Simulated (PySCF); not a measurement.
**SO3 (SMILES O=S(=O)=O): levels of theory compared**

Aim: a comparison of 6 runs (CAM-B3LYP/6-311+G**, PBE/6-311+G**, SVWN5/6-311+G**, TPSS/6-311+G**, wB97M-V/6-311+G**, wB97X/6-311+G**) of SO3. 

Program for the calculation: PySCF 2.14.0.

6 further runs of the same task are left out: 3 that didn't finish, 3 set aside as unsound or not needed.

**Experimental background.**

Sulfur trioxide, SO₃, free molecule

The free SO₃ molecule is planar with D₃h symmetry, its three equivalent S–O bonds having strong multiple-bond character and a length of 1.4198 Å from infrared spectroscopy, a compiled value [8]. Removing one oxygen atom to leave SO₂ takes 342.7 kJ/mol in a reference compilation [7]. A static well depth exceeds the zero-kelvin dissociation energy by roughly 14 kJ/mol, the zero-point energy lost when the bond breaks.

For formation of the gas from the elements, reference works give enthalpies of −94.6 kcal/mol at 298.16 K [1], −94.39 kcal/mol at 298.15 K [2] and −395.4 kJ/mol [3]; these agree to within about 1 kJ/mol. The compiled standard molar entropy of the gas is 256.65 J/(mol K) at 298.15 K [4].

The electrons are firmly held, with a compiled first ionisation energy of 12.82 eV [6]. The oxygen atoms are only weakly basic: the compiled proton affinity is 588.3 kJ/mol [5], well below that of water.

The asymmetric stretch ν₃ is represented by an infrared band at 1396 cm⁻¹, assigned to SO₃ in an SO₂-containing mixed ice irradiated with soft X-rays at 50 K [9]. The same table also lists the band for unirradiated ice at 90 K [9], which makes its assignment to an irradiation product uncertain. It belongs in any case to a molecule in ice, and is a poor reference for the free molecule.

Sources

[1] a printed reference work, on thermodynamic properties and molecular dipole moments tables
[2] a printed reference work, on heats and free energies of formation of compounds
[3] a printed reference work, on standard thermodynamic properties of inorganic and organic substances
[4] a printed reference work, on thermochemical data of inorganic oxides and sulfates
[5] a printed reference work, on gas-phase proton affinities of small molecules
[6] a printed reference work, on ionisation energies of gas-phase atoms and small molecules
[7] a printed reference work, on melting points, boiling points and bond dissociation energies
[8] a printed reference work, on gas-phase molecular structures of inorganic molecules
[9] "The effect of broadband soft X-rays in SO2-containing ices: Implication on the photochemistry of ices towards young stellar objects" (2015, arXiv:1509.00237)

The runs below aren't set against these values.

### 1 The molecule

The species is SO3 (4 atoms), meant as a singlet with charge 0. SMILES: `O=S(=O)=O`. The coordinates come from a GFN2-xTB relaxation.

Bond lengths: O1–S2 1.418 Å, S2–O3 1.418 Å, S2–O4 1.418 Å. Angles: O1–S2–O3 120.0°, O1–S2–O4 120.0°, O3–S2–O4 120.0°.

### 2 A single-point energy at CAM-B3LYP/6-311+G(d,p) (run 1)

Contents of calc.py:

```python
from pyscf import gto, dft

system = gto.M(
    atom=[
    ('O', (-1.120230, -0.683760, 0.536200)),
    ('S', (0.000050, -0.000150, -0.000380)),
    ('O', (1.307630, -0.327510, 0.440320)),
    ('O', (-0.187450, 1.011420, -0.976150)),
],
    basis='6-311+g**',
    max_memory=1860,
    verbose=3,
)

mf = dft.RKS(system)
mf.xc = 'cam-b3lyp'
mf.conv_tol = 1e-10
mf.grids.level = 5
mf.kernel()
if not mf.converged:
    mf = mf.newton().run(mf.mo_coeff, mf.mo_occ)

energy = mf.e_tot
print(f'total energy: {energy:.8f} hartree')
```

Launch:

```console
$ OMP_NUM_THREADS=1 python calc.py
```

What it wrote:

```text
converged SCF energy = -623.780645922743
total energy: -623.78064592 hartree
```

It took 18 s on 1 thread of Arm Neoverse V2, shared host; peak memory 0.48 GiB.

### 3 A single-point energy at PBE/6-311+G(d,p) (run 2)

Contents of start.xyz:

```xyz
4

O     -1.120230    -0.683760     0.536200
S      0.000050    -0.000150    -0.000380
O      1.307630    -0.327510     0.440320
O     -0.187450     1.011420    -0.976150
```

Contents of job.py:

```python
from pyscf import gto, dft

mol = gto.Mole()
mol.atom = 'start.xyz'
mol.charge = 0
mol.max_memory = 1860
mol.verbose = 4
mol.basis = '6-311+g**'
mol.build()

mf = dft.RKS(mol, xc='pbe')
mf.grids.level = 5
mf.conv_tol = 1e-10
mf.kernel()
if not mf.converged:
    mf = mf.newton().run(mf.mo_coeff, mf.mo_occ)

e_tot = mf.e_tot
print('E(%s) = %.9f' % ('PBE', e_tot))
```

Launch:

```console
$ OMP_NUM_THREADS=1 python job.py
```

What it wrote:

```text
PySCF version 2.14.0

[INPUT] num. atoms = 4
[INPUT] num. electrons = 40
[INPUT] charge = 0
[INPUT] spin (= nelec alpha-beta = 2S) = 0
[INPUT] symmetry False subgroup None
[INPUT] Mole.unit = angstrom
[INPUT] Symbol           X                Y                Z      unit          X                Y                Z       unit  Magmom
[INPUT]  1 O     -1.120230000000  -0.683760000000   0.536200000000 AA   -2.116927896522  -1.292119134933   1.013271147992 Bohr   0.0
[INPUT]  2 S      0.000050000000  -0.000150000000  -0.000380000000 AA    0.000094486306  -0.000283458919  -0.000718095927 Bohr   0.0
[INPUT]  3 O      1.307630000000  -0.327510000000   0.440320000000 AA    2.471062572265  -0.618904203056   0.832084207168 Bohr   0.0
[INPUT]  4 O     -0.187450000000   1.011420000000  -0.976150000000 AA   -0.354229162050   1.911306796908  -1.844656156494 Bohr   0.0

nuclear repulsion = 184.674443509771
number of shells = 44
number of NR pGTOs = 154
number of NR cGTOs = 96
basis = 6-311+g**
ecp = {}

******** <class 'pyscf.dft.rks.RKS'> ********
method = RKS
initial guess = minao
damping factor = 0
level_shift factor = 0
DIIS = <class 'pyscf.scf.diis.CDIIS'>
diis_start_cycle = 1
diis_space = 8
diis_damp = 0
SCF conv_tol = 1e-10
SCF conv_tol_grad = None
SCF max_cycles = 50
direct_scf = True
direct_scf_tol = 1e-13
XC library pyscf.dft.libxc version 7.0.0
    S. Lehtola, C. Steigemann, M. J.T. Oliveira, and M. A.L. Marques.,  SoftwareX 7, 1–5 (2018)
XC functionals = pbe
    J. P. Perdew, K. Burke, and M. Ernzerhof.,  Phys. Rev. Lett. 77, 3865 (1996)
    J. P. Perdew, K. Burke, and M. Ernzerhof.,  Phys. Rev. Lett. 78, 1396 (1997)
    J. P. Perdew, K. Burke, and M. Ernzerhof.,  Phys. Rev. Lett. 77, 3865 (1996)
    J. P. Perdew, K. Burke, and M. Ernzerhof.,  Phys. Rev. Lett. 78, 1396 (1997)
radial grids:
    Treutler-Ahlrichs [JCP 102, 346 (1995); DOI:10.1063/1.469408] (M4) radial grids

becke partition: Becke, JCP 88, 2547 (1988); DOI:10.1063/1.454033
pruning grids: <function nwchem_prune>
grids dens level: 5
symmetrized grids: False
atomic radii adjust function: <function treutler_atomic_radii_adjust>
small_rho_cutoff = 0
Set gradient conv threshold to 1e-05
Initial guess from minao.
tot grids = 171984
init E= -624.684378907269
  HOMO = -0.388082043836089  LUMO = -0.130611678805502  gap/eV = 7.00613
cycle= 1 E= -623.137407404398  delta_E= 1.55  |g|= 1.39  |ddm|= 2.57
  HOMO = -0.17001838772094  LUMO = -0.143092399607306  gap/eV = 0.73269
cycle= 2 E= -622.009331735867  delta_E= 1.13  |g|= 2.89  |ddm|= 4.78
  HOMO = -0.294162206464041  LUMO = -0.120248684164114  gap/eV = 4.73243
cycle= 3 E= -623.466660594052  delta_E= -1.46  |g|= 0.0914  |ddm|= 3.61
  HOMO = -0.313769103954322  LUMO = -0.142519150538062  gap/eV = 4.65995
cycle= 4 E= -623.467431539666  delta_E= -0.000771  |g|= 0.0659  |ddm|= 0.133
  HOMO = -0.304805909893139  LUMO = -0.132674732918044  gap/eV = 4.68393
cycle= 5 E= -623.468285396696  delta_E= -0.000854  |g|= 0.00857  |ddm|= 0.0571
  HOMO = -0.304940816101174  LUMO = -0.132468923950505  gap/eV = 4.69320
cycle= 6 E= -623.468281179796  delta_E= 4.22e-06  |g|= 0.00968  |ddm|= 0.0139
  HOMO = -0.304996250140183  LUMO = -0.132448826068841  gap/eV = 4.69525
cycle= 7 E= -623.468299107699  delta_E= -1.79e-05  |g|= 0.000569  |ddm|= 0.00868
  HOMO = -0.305035937055567  LUMO = -0.132460565064833  gap/eV = 4.69602
cycle= 8 E= -623.468299161115  delta_E= -5.34e-08  |g|= 3.77e-05  |ddm|= 0.000551
  HOMO = -0.30503556587704  LUMO = -0.132460524906346  gap/eV = 4.69601
cycle= 9 E= -623.468299160529  delta_E= 5.86e-10  |g|= 6.6e-05  |ddm|= 8.58e-05
  HOMO = -0.305035510883044  LUMO = -0.132460323961801  gap/eV = 4.69601
cycle= 10 E= -623.46829916136  delta_E= -8.31e-10  |g|= 5.44e-06  |ddm|= 6.14e-05
  HOMO = -0.305035254501105  LUMO = -0.132459995385299  gap/eV = 4.69601
cycle= 11 E= -623.468299161361  delta_E= -1.48e-12  |g|= 2.45e-07  |ddm|= 5.22e-06
  HOMO = -0.305035338003968  LUMO = -0.132460042117736  gap/eV = 4.69601
Extra cycle  E= -623.468299161362  delta_E= -6.82e-13  |g|= 4.47e-07  |ddm|= 7.6e-07
converged SCF energy = -623.468299161362
E(PBE) = -623.468299161
```

Run time: 13 s. Hardware: 1 thread of Arm Neoverse V2, shared host; peak memory 0.48 GiB.

Runs 3 to 5 aren't shown in full; the table further down has their settings and results.

### 4 A single-point energy at wB97X/6-311+G(d,p) (run 6)

Contents of input.py:

```python
from pyscf import gto, dft

mol = gto.M(
    atom=[
    ('O', (-1.120230, -0.683760, 0.536200)),
    ('S', (0.000050, -0.000150, -0.000380)),
    ('O', (1.307630, -0.327510, 0.440320)),
    ('O', (-0.187450, 1.011420, -0.976150)),
],
    max_memory=1860,
    verbose=3,
    basis='6-311+g**',
    charge=0,
)

ks = dft.RKS(mol, xc='wb97x')
ks.conv_tol = 1e-10
ks.grids.level = 5
ks.kernel()
if not ks.converged:
    ks = ks.newton().run(ks.mo_coeff, ks.mo_occ)

e_tot = ks.e_tot
print('E = %.10f Eh' % e_tot)
```

Launch:

```console
$ OMP_NUM_THREADS=1 python input.py
```

What it wrote:

```text
converged SCF energy = -623.776474637873
E = -623.7764746379 Eh
```

It took 19 s on 1 thread of Arm Neoverse V2, shared host; peak memory 0.48 GiB.

### 5 Overview of the runs

```tsv
run	level	nlc grid	energy (Eh)	dipole moment (D)	HOMO energy (eV)	LUMO energy (eV)	wall time
1	CAM-B3LYP/6-311+G**	–	-623.780646	0.00	-11.61	-1.66	18 s
2	PBE/6-311+G**	–	-623.468299	0.00	-8.30	-3.60	13 s
3	SVWN5/6-311+G**	–	-620.932488	0.00	-8.54	-3.87	8.1 s
4	TPSS/6-311+G**	–	-623.899387	0.00	-8.42	-3.52	27 s
5	wB97M-V/6-311+G**	1	-623.766902	0.00	-12.51	-0.83	48 s
6	wB97X/6-311+G**	–	-623.776475	0.00	-12.57	-0.47	19 s
```

### 6 Results

| quantity | value |
| --- | --- |
| run 6: total energy | -623.77647 Eh |
| run 6: dipole moment | 0.00 D |
| run 6: HOMO energy | -12.57 eV |
| run 6: LUMO energy | -0.47 eV |
| run 6: HOMO–LUMO gap | 12.10 eV |

What this shows: The HOMO–LUMO gap runs from 4.66 eV (SVWN5/6-311+G**) to 12.10 eV (wB97X/6-311+G**). Totals of different functionals can't be ranked against each other. All runs together took 2.2 min, the longest 48 s.
